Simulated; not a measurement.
# CdSnAs2: from the listed structure to its properties, part 2 of 3

Aim: for CdSnAs2, find the equilibrium cell and see whether it has a gap, which orbitals make up the states near it and how charge is shared.

DFT LDA, scalar-relativistic, plane waves, PAW.

## (3) The relaxation

input.yaml reads:

```yaml
crystal:
  lattice:
    - [-3.0730450726, 3.0730450726, 6.021164528]
    - [3.0730450726, -3.0730450726, 6.021164528]
    - [3.0730450726, 3.0730450726, -6.021164528]
  atoms:
    - { symbol: Cd, position: [0.0, 0.0, 0.0] }
    - { symbol: Cd, position: [0.75, 0.25, 0.5] }
    - { symbol: Sn, position: [0.25, 0.75, 0.5] }
    - { symbol: Sn, position: [0.5, 0.5, 0.0] }
    - { symbol: As, position: [0.62035859, 0.625, 0.49535859] }
    - { symbol: As, position: [0.375, 0.87035859, 0.99535859] }
    - { symbol: As, position: [0.12964141, 0.125, 0.50464141] }
    - { symbol: As, position: [0.875, 0.37964141, 0.00464141] }
basis:
  ecutwfc: 420
kpoints:
  mp_grid: { grid: [8, 8, 8] }
hamiltonian:
  xc: lda
scf:
  occupations: { method: gaussian, width: 0.01 }
output:
  forces: true
  stress: true
  eigenvalues: true
relax:
  adjacent_minimum: "off"
  f_tol: 0.005
  max_steps: 80
  cell: { stress_tol: 0.05 }
```

Command:

```console
$ dft run input.yaml --threads 4 --pin off --max-ram 10240MiB --backend cpu --events-out ev --progress --plain --runs-dir out
```

What it wrote:

```text
Warning: RAYON_NUM_THREADS=4 ignored (pool sized by the plan → 4); use --threads N
Engine: dft, x86_64-unknown-linux-gnu
Pseudopotentials: kind: paw
Pseudopotential: Cd, paw, valence charge 20, recommended cutoff 420 eV (normal), Cd.paw
Pseudopotential: Sn, paw, valence charge 14, recommended cutoff 420 eV (normal), Sn.paw
Pseudopotential: As, paw, valence charge 15, recommended cutoff 420 eV (normal), As.paw
Functional definition: SPW92
  exchange = slater_x
  correlation = pw_c
Crystal: 8 atoms, lattice volume = 227.446 Å³
Basis set: ecut = 420 eV, 4445 PW (Γ)
Bands: 77, of which v1, the nominal top of the filled ones, is band 64 counted from 1 (63 counted from 0)
Symmetry: 8 space group operations
Space group: I-42d (ITA 122), of the structure as read, at distance tolerance 6.1e-5 Å
k-points: 59 of 512 (time reversal used)
Non-local potential: Cd, projectors of the file, l = 0: 3, l = 1: 2, l = 2: 2, l = 3: 1
Non-local potential: Sn, projectors of the file, l = 0: 2, l = 1: 2, l = 2: 2, l = 3: 2
Non-local potential: As, projectors of the file, l = 0: 2, l = 1: 2, l = 2: 3, l = 3: 1
PAW form: soft (Blöchl's): semilocal exchange-correlation on the pseudo side does not see the compensation charge
PAW frozen core: Cd, regenerated for the run's functional, and the local potential with it (the file was generated under x = pbe(κ = 0.804, μ = 0.2195149727645171), c = pbe(β = 0.06672455060314922))
PAW frozen core: Sn, regenerated for the run's functional, and the local potential with it (the file was generated under x = pbe(κ = 0.804, μ = 0.2195149727645171), c = pbe(β = 0.06672455060314922))
PAW frozen core: As, regenerated for the run's functional, and the local potential with it (the file was generated under x = pbe(κ = 0.804, μ = 0.2195149727645171), c = pbe(β = 0.06672455060314922))
PAW one-centre angular grid: Cd, 590 points (default); XC on 64 Gauss nodes
PAW one-centre angular grid: Sn, 590 points (default); XC on 64 Gauss nodes
PAW one-centre angular grid: As, 590 points (default); XC on 64 Gauss nodes
Initial density: superposition of atomic densities (neutral atoms: chi_scale 0, normalization atom), corrected by the library's trained network
Initial wavefunctions: pseudopotential atomic-orbital guess
Functional: x = slater, c = lda
SCF iter   1: F=—  HF=-47090.082446 eV  |F-HF|=—  |Δ(HF+E_count)|=         —  Δρ=6.41e-3  dr2=6.26e-2  ethr=1.77e-3  ⟨swp⟩=6.1  Hψ=17023  notcnv=0  defer=24
preconditioner: auto → Resta (q_TF=auto, 2.479 Å⁻¹)  ε∞=3.2  [insulator: Δε(μ)=0.113 eV  Ē_g=14.184 eV  σ=0.010 eV  W_gap=1.00  n_scr=60 (ndim 8)  ℏωp=20.9 eV  f_vac=0.138  D(μ)=0.00/eV (n_scr^D=0)  ε∞_Penn≈3.2]
SCF iter   2: F=—  HF=-47090.063606 eV  |F-HF|=—  |Δ(HF+E_count)|=   1.88e-2  Δρ=2.60e-3  dr2=9.30e-3  ethr=4.89e-5  ⟨swp⟩=3.0  Hψ=9350  notcnv=0  defer=445
SCF iter   3: F=—  HF=-47090.061717 eV  |F-HF|=—  |Δ(HF+E_count)|=   1.89e-3  Δρ=9.07e-4  dr2=1.34e-3  ethr=7.27e-6  ⟨swp⟩=2.7  Hψ=6534  notcnv=0  defer=445
SCF iter   4: F=—  HF=-47090.061570 eV  |F-HF|=—  |Δ(HF+E_count)|=   1.47e-4  Δρ=1.55e-4  dr2=6.23e-5  ethr=1.05e-6  ⟨swp⟩=2.0  Hψ=4812  notcnv=0  defer=445
SCF iter   5: F=—  HF=-47090.061571 eV  |F-HF|=—  |Δ(HF+E_count)|=   1.40e-6  Δρ=6.30e-5  dr2=1.01e-5  ethr=4.86e-8  ⟨swp⟩=2.0  Hψ=7402  notcnv=0  defer=445
SCF iter   6: F=—  HF=-47090.061571 eV  |F-HF|=—  |Δ(HF+E_count)|=   4.62e-7  Δρ=2.30e-5  dr2=1.38e-6  ethr=7.92e-9  ⟨swp⟩=2.0  Hψ=7750  notcnv=0  defer=445
SCF iter   7: F=-47090.061572 eV  HF=-47090.061572 eV  |F-HF|=2.21e-8  |Δ(HF+E_count)|=   3.84e-7  Δρ=5.52e-6  dr2=8.90e-8  ethr=7.81e-11  ⟨swp⟩=8.5  Hψ=21882  notcnv=0
SCF 1 converged in 7 iterations: F = -47090.061572 eV  dr2 = 8.90e-8
relax step   1: F+E_penalty+E_count = -47090.06157189 eV  Δ(F+E_penalty+E_count) = +0.000e0 eV  max|allowed force component| = 1.868e-1 eV/Å  Δτ_max = 0.0000 Å  P = -2.485 GPa  Ω = 227.446 Å³  (7 SCF iters, dr2 threshold 1.00e-7 eV, accepted)
Crystal: 8 atoms, lattice volume = 211.149 Å³
Basis set: ecut = 420 eV, 4123 PW (Γ)
Initial density: handed on by an earlier stage of this run
Initial wavefunctions: those handed on with the density
iter 1 solved again at ethr=2.03e-5 eV; its pass at ethr=3.10e-3 eV (dr2=2.60e-2 eV) is discarded
SCF iter   1: F=—  HF=-47090.141837 eV  |F-HF|=—  |Δ(HF+E_count)|=         —  Δρ=3.55e-3  dr2=2.75e-2  ethr=2.03e-5  ⟨swp⟩=3.9  Hψ=20744  notcnv=0
preconditioner: auto → Resta (q_TF=auto, 2.510 Å⁻¹)  ε∞=3.2  [insulator: Δε(μ)=0.124 eV  Ē_g=14.531 eV  σ=0.010 eV  W_gap=1.00  n_scr=60 (ndim 8)  ℏωp=21.7 eV  f_vac=0.095  D(μ)=0.00/eV (n_scr^D=0)  ε∞_Penn≈3.2]
SCF iter   2: F=—  HF=-47090.135369 eV  |F-HF|=—  |Δ(HF+E_count)|=   6.47e-3  Δρ=1.80e-3  dr2=7.07e-3  ethr=2.03e-5  ⟨swp⟩=2.9  Hψ=6621  notcnv=0
SCF iter   3: F=—  HF=-47090.133758 eV  |F-HF|=—  |Δ(HF+E_count)|=   1.61e-3  Δρ=4.49e-4  dr2=5.40e-4  ethr=5.52e-6  ⟨swp⟩=3.0  Hψ=8616  notcnv=0
SCF iter   4: F=—  HF=-47090.133627 eV  |F-HF|=—  |Δ(HF+E_count)|=   1.31e-4  Δρ=1.40e-4  dr2=6.06e-5  ethr=4.22e-7  ⟨swp⟩=2.0  Hψ=7848  notcnv=0
SCF iter   5: F=—  HF=-47090.133633 eV  |F-HF|=—  |Δ(HF+E_count)|=   5.09e-6  Δρ=4.19e-5  dr2=4.27e-6  ethr=4.73e-8  ⟨swp⟩=2.0  Hψ=7788  notcnv=0
SCF iter   6: F=-47090.133634 eV  HF=-47090.133634 eV  |F-HF|=5.66e-8  |Δ(HF+E_count)|=   1.15e-6  Δρ=1.72e-5  dr2=4.37e-7  ethr=6.25e-10  ⟨swp⟩=7.2  Hψ=20596  notcnv=0
SCF 2 converged in 6 iterations: F = -47090.133634 eV  dr2 = 4.37e-7
relax step   2: F+E_penalty+E_count = -47090.13363364 eV  Δ(F+E_penalty+E_count) = -7.206e-2 eV  max|allowed force component| = 1.114e-1 eV/Å  Δτ_max = 0.0447 Å  P = +1.609 GPa  Ω = 211.149 Å³  energy of the carried Pulay correction = +3.033e-3 eV  (6 SCF iters, dr2 threshold 8.00e-7 eV, accepted)
Crystal: 8 atoms, lattice volume = 217.246 Å³
Basis set: ecut = 420 eV, 4243 PW (Γ)
iter 1 solved again at ethr=3.27e-6 eV; its pass at ethr=3.10e-3 eV (dr2=4.19e-3 eV) is discarded
SCF iter   1: F=—  HF=-47090.164130 eV  |F-HF|=—  |Δ(HF+E_count)|=         —  Δρ=1.39e-3  dr2=4.49e-3  ethr=3.27e-6  ⟨swp⟩=3.2  Hψ=21318  notcnv=0
preconditioner: auto → Resta (q_TF=auto, 2.498 Å⁻¹)  ε∞=3.2  [insulator: Δε(μ)=0.104 eV  Ē_g=14.421 eV  σ=0.010 eV  W_gap=1.00  n_scr=60 (ndim 8)  ℏωp=21.4 eV  f_vac=0.122  D(μ)=0.00/eV (n_scr^D=0)  ε∞_Penn≈3.2]
SCF iter   2: F=—  HF=-47090.163113 eV  |F-HF|=—  |Δ(HF+E_count)|=   1.02e-3  Δρ=6.98e-4  dr2=1.12e-3  ethr=3.27e-6  ⟨swp⟩=2.6  Hψ=6514  notcnv=0
SCF iter   3: F=—  HF=-47090.162879 eV  |F-HF|=—  |Δ(HF+E_count)|=   2.34e-4  Δρ=1.93e-4  dr2=1.02e-4  ethr=8.74e-7  ⟨swp⟩=3.0  Hψ=8576  notcnv=0
SCF iter   4: F=—  HF=-47090.162831 eV  |F-HF|=—  |Δ(HF+E_count)|=   4.86e-5  Δρ=5.59e-5  dr2=1.03e-5  ethr=7.96e-8  ⟨swp⟩=2.0  Hψ=7847  notcnv=0
SCF iter   5: F=-47090.162832 eV  HF=-47090.162832 eV  |F-HF|=7.68e-8  |Δ(HF+E_count)|=   1.29e-6  Δρ=1.73e-5  dr2=7.37e-7  ethr=6.25e-10  ⟨swp⟩=3.5  Hψ=18047  notcnv=0
SCF 3 converged in 5 iterations: F = -47090.162832 eV  dr2 = 7.37e-7
relax step   3: F+E_penalty+E_count = -47090.16283183 eV  Δ(F+E_penalty+E_count) = -2.920e-2 eV  max|allowed force component| = 1.686e-2 eV/Å  Δτ_max = 0.0164 Å  P = -0.143 GPa  Ω = 217.246 Å³  energy of the carried Pulay correction = +1.872e-3 eV  (5 SCF iters, dr2 threshold 8.00e-7 eV, accepted)
Crystal: 8 atoms, lattice volume = 216.731 Å³
Basis set: ecut = 420 eV, 4235 PW (Γ)
iter 1 solved again at ethr=3.11e-8 eV; its pass at ethr=3.10e-3 eV (dr2=3.97e-5 eV) is discarded
SCF iter   1: F=—  HF=-47090.163268 eV  |F-HF|=—  |Δ(HF+E_count)|=         —  Δρ=1.48e-4  dr2=3.82e-5  ethr=3.11e-8  ⟨swp⟩=3.1  Hψ=18690  notcnv=0
preconditioner: auto → Resta (q_TF=auto, 2.499 Å⁻¹)  ε∞=3.2  [insulator: Δε(μ)=0.099 eV  Ē_g=14.426 eV  σ=0.010 eV  W_gap=1.00  n_scr=60 (ndim 8)  ℏωp=21.4 eV  f_vac=0.114  D(μ)=0.00/eV (n_scr^D=0)  ε∞_Penn≈3.2]
SCF iter   2: F=—  HF=-47090.163259 eV  |F-HF|=—  |Δ(HF+E_count)|=   9.26e-6  Δρ=7.27e-5  dr2=9.26e-6  ethr=2.99e-8  ⟨swp⟩=2.0  Hψ=5097  notcnv=0
SCF iter   3: F=—  HF=-47090.163257 eV  |F-HF|=—  |Δ(HF+E_count)|=   2.22e-6  Δρ=1.81e-5  dr2=6.30e-7  ethr=7.24e-9  ⟨swp⟩=3.0  Hψ=7847  notcnv=0
SCF iter   4: F=—  HF=-47090.163256 eV  |F-HF|=—  |Δ(HF+E_count)|=   1.22e-7  Δρ=4.78e-6  dr2=6.16e-8  ethr=4.92e-10  ⟨swp⟩=2.0  Hψ=7746  notcnv=0
SCF iter   5: F=-47090.163256 eV  HF=-47090.163256 eV  |F-HF|=5.97e-10  |Δ(HF+E_count)|=  1.38e-10  Δρ=1.13e-6  dr2=3.92e-9  ethr=4.42e-11  ⟨swp⟩=4.1  Hψ=13827  notcnv=0
SCF 4 converged in 5 iterations: F = -47090.163256 eV  dr2 = 3.92e-9
relax step   4: F+E_penalty+E_count = -47090.16325644 eV  Δ(F+E_penalty+E_count) = -4.246e-4 eV  max|allowed force component| = 1.352e-3 eV/Å  Δτ_max = 0.0021 Å  P = -0.007 GPa  Ω = 216.731 Å³  energy of the carried Pulay correction = +1.969e-3 eV  (5 SCF iters, dr2 threshold 5.65e-8 eV, accepted)
Initial wavefunctions: pseudopotential atomic-orbital guess (no wavefunctions were taken with the density)
iter 1 solved again at ethr=1.13e-7 eV; its pass at ethr=3.10e-3 eV (dr2=1.45e-4 eV) is discarded
SCF iter   1: F=—  HF=-47090.161376 eV  |F-HF|=—  |Δ(HF+E_count)|=         —  Δρ=5.13e-5  dr2=1.01e-6  ethr=1.13e-7  ⟨swp⟩=4.0  Hψ=28659  notcnv=0
SCF iter   2: F=—  HF=-47090.161358 eV  |F-HF|=—  |Δ(HF+E_count)|=   1.83e-5  Δρ=2.65e-5  dr2=4.05e-7  ethr=7.91e-10  ⟨swp⟩=2.0  Hψ=8319  notcnv=0
SCF iter   3: F=—  HF=-47090.161358 eV  |F-HF|=—  |Δ(HF+E_count)|=   6.98e-9  Δρ=9.31e-6  dr2=5.03e-8  ethr=3.16e-10  ⟨swp⟩=2.1  Hψ=6089  notcnv=0
SCF iter   4: F=—  HF=-47090.161358 eV  |F-HF|=—  |Δ(HF+E_count)|=   1.37e-8  Δρ=1.02e-6  dr2=1.41e-9  ethr=3.93e-11  ⟨swp⟩=2.7  Hψ=8557  notcnv=0
SCF iter   5: F=—  HF=-47090.161358 eV  |F-HF|=—  |Δ(HF+E_count)|=  5.82e-10  Δρ=2.97e-7  dr2=1.11e-10  ethr=1.10e-12  ⟨swp⟩=2.0  Hψ=8152  notcnv=0
SCF iter   6: F=-47090.161358 eV  HF=-47090.161358 eV  |F-HF|=7.28e-12  |Δ(HF+E_count)|=  7.28e-12  Δρ=8.42e-8  dr2=1.49e-11  ethr=1.00e-12  ⟨swp⟩=4.0  Hψ=13807  notcnv=0
SCF 5 converged in 6 iterations: F = -47090.161358 eV  dr2 = 1.49e-11
relax step   5: F+E_penalty+E_count = -47090.16135752 eV  Δ(F+E_penalty+E_count) = +1.899e-3 eV  max|allowed force component| = 1.636e-3 eV/Å  Δτ_max = 0.0000 Å  P = -0.009 GPa  Ω = 216.731 Å³  stress off target by 1.16e-2 GPa  SCF on the basis re-selected at this cell (its energy is not comparable with the rows above)  (6 SCF iters)
basis re-selected at this cell: Δ(F+E_penalty+E_count) = +1.899e-3 eV, ΔP = -0.002 GPa vs the last step (what re-selecting the basis moved, of the pressure what is left beyond the Pulay correction that the steps carried, after the strain that the cell walked since its last selection, with what the two solves' SCF thresholds leave and, on support functions, any second-order correction that the steps lacked; it is no measure of the basis error at this ecutwfc). This SCF's stress stands 1.16e-2 GPa from its target on what of the cell is left free (relax.cell.stress_tol is 5.00e-2 GPa) and its largest allowed force component is 1.64e-3 eV/Å (relax.f_tol is 5.00e-3 eV/Å): within both
SCF converged after 6 iterations
Free energy (F): -47090.161358 eV
Harris-Foulkes:  -47090.161358 eV  (|F-HF|=7.28e-12)
Internal energy: -47090.161358 eV  (E = F + TS)
E sigma→0 (E₀):  -47090.161358 eV
Fermi energy:    8.481349 eV
--- Per-component energies (eV) ---
  E_band       = -2262.110143
  E_kinetic    = 1803.856836
  E_local      = -17585.214052  (includes V_loc(G=0)·N_el)
  E_nonlocal   = -2635.859689
  E_hartree    = 9001.850406
  E_xc         = -1424.738574
  E_vxc        = -958.517020  (∫ρ·V_xc dr)
  E_paw        = -22902.314633  (= ΣΔE_a)
  E_vpaw       = -890.076864  (= ΣTr[D̂ρ^β])
  E_aug_tail   = 0.000059  (compensation charges beyond the density's cutoff)
  E_ewald      = -13358.425564
  E_core_change = 10.683854  (= ΣΔE_core)
  E_smearing   = -0.000000  (= −TS)
  E_closure    = 0.000000  (closes the sum)
  Σ components = -47090.161358   (vs F -47090.161358, Δ=0.00e0)
--- Forces (eV/Å), atoms counted from 1 ---
  atom   1  Cd    -0.00000000    -0.00000000     0.00000000
  atom   2  Cd    -0.00000000    -0.00000000     0.00000000
  atom   3  Sn    -0.00000000     0.00000000    -0.00000000
  atom   4  Sn    -0.00000000     0.00000000     0.00000000
  atom   5  As     0.00000000     0.00163570     0.00000000
  atom   6  As     0.00163570     0.00000000    -0.00000000
  atom   7  As     0.00000000    -0.00163570    -0.00000000
  atom   8  As    -0.00163570    -0.00000000    -0.00000000
  max |Σ_I F_I| component: 6.61e-17 eV/Å
--- Stress (GPa, compression-positive) ---
       -0.011563      -0.000000      -0.000000
        0.000000      -0.011563       0.000000
       -0.000000       0.000000      -0.003826
  P = ⅓ Tr σ = -0.0090 GPa (-0.090 kbar)
--- Band table (eV; the first three rows and the last of 59) ---
  k-point 0: bands = ["-93.6755", "-93.6755", "-54.8228", "-54.8225", "-54.8097", "-54.8097", "-54.8096", "-54.8096", "-26.9473", "-26.9472", "-26.9468", "-26.9468", "-26.9460", "-26.9457", "-26.9457", "-26.9457", "-26.8883", "-26.8881", "-26.8879", "-26.8879", "-26.8657", "-26.8654", "-26.8650", "-26.8650", "-26.8521", "-26.8519", "-26.8519", "-26.8519", "-13.1196", "-13.1178", "-13.1178", "-13.1038", "-13.0939", "-13.0939", "-13.0633", "-13.0584", "-13.0563", "-13.0505", "-3.9324", "-2.3272", "-2.3272", "-2.3086", "-0.0473", "-0.0234", "-0.0038", "-0.0038", "0.1381", "0.1846", "0.2019", "0.4992", "0.5189", "0.5189", "0.7143", "2.1277", "3.9522", "4.9107", "4.9107", "5.1744", "5.3381", "6.1935", "6.1935", "8.0168", "8.4314", "8.4314", "8.5307", "9.6953", "10.1856", "11.5005", "11.5005", "11.7958", "12.5637", "12.7148", "12.7148", "12.7997", "13.8239", "13.8239", "14.3374"]
  k-point 1: bands = ["-93.6755", "-93.6755", "-54.8227", "-54.8226", "-54.8097", "-54.8097", "-54.8096", "-54.8096", "-26.9473", "-26.9472", "-26.9469", "-26.9469", "-26.9459", "-26.9457", "-26.9457", "-26.9456", "-26.8883", "-26.8881", "-26.8880", "-26.8880", "-26.8657", "-26.8654", "-26.8650", "-26.8650", "-26.8521", "-26.8519", "-26.8519", "-26.8519", "-13.1199", "-13.1178", "-13.1166", "-13.1038", "-13.0947", "-13.0946", "-13.0629", "-13.0584", "-13.0561", "-13.0507", "-3.8562", "-2.4072", "-2.3674", "-2.3127", "-0.0425", "-0.0170", "-0.0104", "0.0035", "0.1435", "0.1835", "0.2023", "0.3885", "0.4494", "0.5158", "0.8601", "2.2105", "3.9365", "4.8600", "4.8627", "5.3783", "5.4790", "6.1834", "6.3712", "6.9101", "8.1737", "8.3754", "9.2754", "9.9429", "10.7237", "11.3987", "11.4241", "12.1028", "12.2383", "12.5038", "12.6756", "13.1845", "13.6207", "14.0223", "15.0688"]
  k-point 2: bands = ["-93.6755", "-93.6755", "-54.8227", "-54.8226", "-54.8097", "-54.8097", "-54.8096", "-54.8096", "-26.9472", "-26.9471", "-26.9470", "-26.9469", "-26.9459", "-26.9457", "-26.9456", "-26.9456", "-26.8882", "-26.8881", "-26.8880", "-26.8880", "-26.8655", "-26.8653", "-26.8651", "-26.8651", "-26.8521", "-26.8520", "-26.8519", "-26.8519", "-13.1199", "-13.1178", "-13.1138", "-13.1038", "-13.0970", "-13.0963", "-13.0619", "-13.0586", "-13.0553", "-13.0512", "-3.6462", "-2.6024", "-2.4544", "-2.3365", "-0.0871", "-0.0075", "-0.0074", "0.0777", "0.1575", "0.1816", "0.1972", "0.2788", "0.3548", "0.5091", "1.0342", "2.2090", "3.7683", "4.7413", "5.2199", "5.5857", "5.6740", "5.9347", "6.6568", "6.9035", "7.4031", "8.2065", "9.8081", "10.0914", "10.9623", "11.2183", "12.0058", "12.0138", "12.2800", "12.6363", "12.9732", "13.1362", "14.1863", "14.4332", "15.2667"]
  k-point 58: bands = ["-93.6755", "-93.6755", "-54.8227", "-54.8227", "-54.8097", "-54.8097", "-54.8096", "-54.8096", "-26.9473", "-26.9473", "-26.9468", "-26.9468", "-26.9458", "-26.9458", "-26.9457", "-26.9457", "-26.8882", "-26.8882", "-26.8880", "-26.8880", "-26.8655", "-26.8655", "-26.8650", "-26.8650", "-26.8520", "-26.8520", "-26.8519", "-26.8519", "-13.1213", "-13.1213", "-13.1117", "-13.1117", "-13.0904", "-13.0904", "-13.0628", "-13.0628", "-13.0515", "-13.0515", "-3.2649", "-3.2649", "-2.3320", "-2.3320", "-0.0847", "-0.0847", "0.0417", "0.0417", "0.1360", "0.1360", "0.2218", "0.2218", "0.3982", "0.3982", "1.7610", "1.7610", "4.9264", "4.9264", "5.4766", "5.4766", "6.0353", "6.0353", "6.8011", "6.8011", "7.2779", "7.2779", "9.7447", "9.7447", "9.8435", "9.8435", "10.6742", "10.6742", "11.4873", "11.4873", "14.2253", "14.2253", "14.5932", "14.5932", "15.1251"]
--- Relaxed structure (4 steps of the walk, 4 accepted, 1 SCFs on fresh bases) ---
  F+E_penalty+E_count = -47090.16135752 eV   max|allowed force component| = 1.636e-3 eV/Å   (the final SCF, on the basis selected at the relaxed cell)
  cell:  # Å, volume = 216.7309 Å³
    - [-3.0179937972401767, 3.0179937972401767, 5.948727451571979]
    - [3.0179937972401767, -3.0179937972401767, 5.948727451571979]
    - [3.0179937972401767, 3.0179937972401767, -5.948727451571979]
  atoms:
    - { symbol: Cd, position: [-1.411241484418839e-19, -2.116862226628275e-19, -3.528103711047116e-19] }
    - { symbol: Cd, position: [0.75, 0.24999999999999997, 0.49999999999999994] }
    - { symbol: Sn, position: [0.24999999999999997, 0.75, 0.49999999999999994] }
    - { symbol: Sn, position: [0.5, 0.5, -3.5281037110470885e-19] }
    - { symbol: As, position: [0.6253117744639346, 0.6249999999999999, 0.5003117744639346] }
    - { symbol: As, position: [0.375, 0.8753117744639346, 1.0003117744639345] }
    - { symbol: As, position: [0.12468822553606532, 0.12499999999999997, 0.49968822553606523] }
    - { symbol: As, position: [0.8749999999999999, 0.3746882255360653, -0.0003117744639346276] }
```

Wall time 3.3 min (4 threads of AMD EPYC (Zen 3), shared host); peak memory 1.2 GiB.

The steps of the relaxation:

| step | energy from step 1 (eV/cell) | largest force component (eV/Å) | pressure (GPa) | volume (Å³) |
| --- | --- | --- | --- | --- |
| 1 | 0.0000 | 0.1868 | -2.49 | 227.45 |
| 2 | -0.0721 | 0.1114 | 1.61 | 211.15 |
| 3 | -0.1013 | 0.0169 | -0.14 | 217.25 |
| 4 | -0.1017 | 0.0014 | -0.01 | 216.73 |
| 5 | -0.0998 | 0.0016 | -0.01 | 216.73 |

Step 1 is the start. Step 5 repeats the geometry before it on a plane-wave basis chosen anew for that cell, so its energy need not be comparable with the rows above.

Lengths and angles in the start's conventional setting:

|  | before | after | change |
| --- | --- | --- | --- |
| a (Å) | 6.146 | 6.036 | -1.8 % |
| b (Å) | 6.146 | 6.036 | -1.8 % |
| c (Å) | 12.042 | 11.897 | -1.2 % |
| volume (Å³/atom) | 28.43 | 27.09 | -4.7 % |
| shortest distance (Å) | 2.627 | 2.600 | -1.0 % |
| space group (0.01 Å) | I-42d | I-42d | same |

The run keeps the 8 symmetry operations of the start, so it could not have lowered the symmetry.

(Continued in part 3 of 3.)
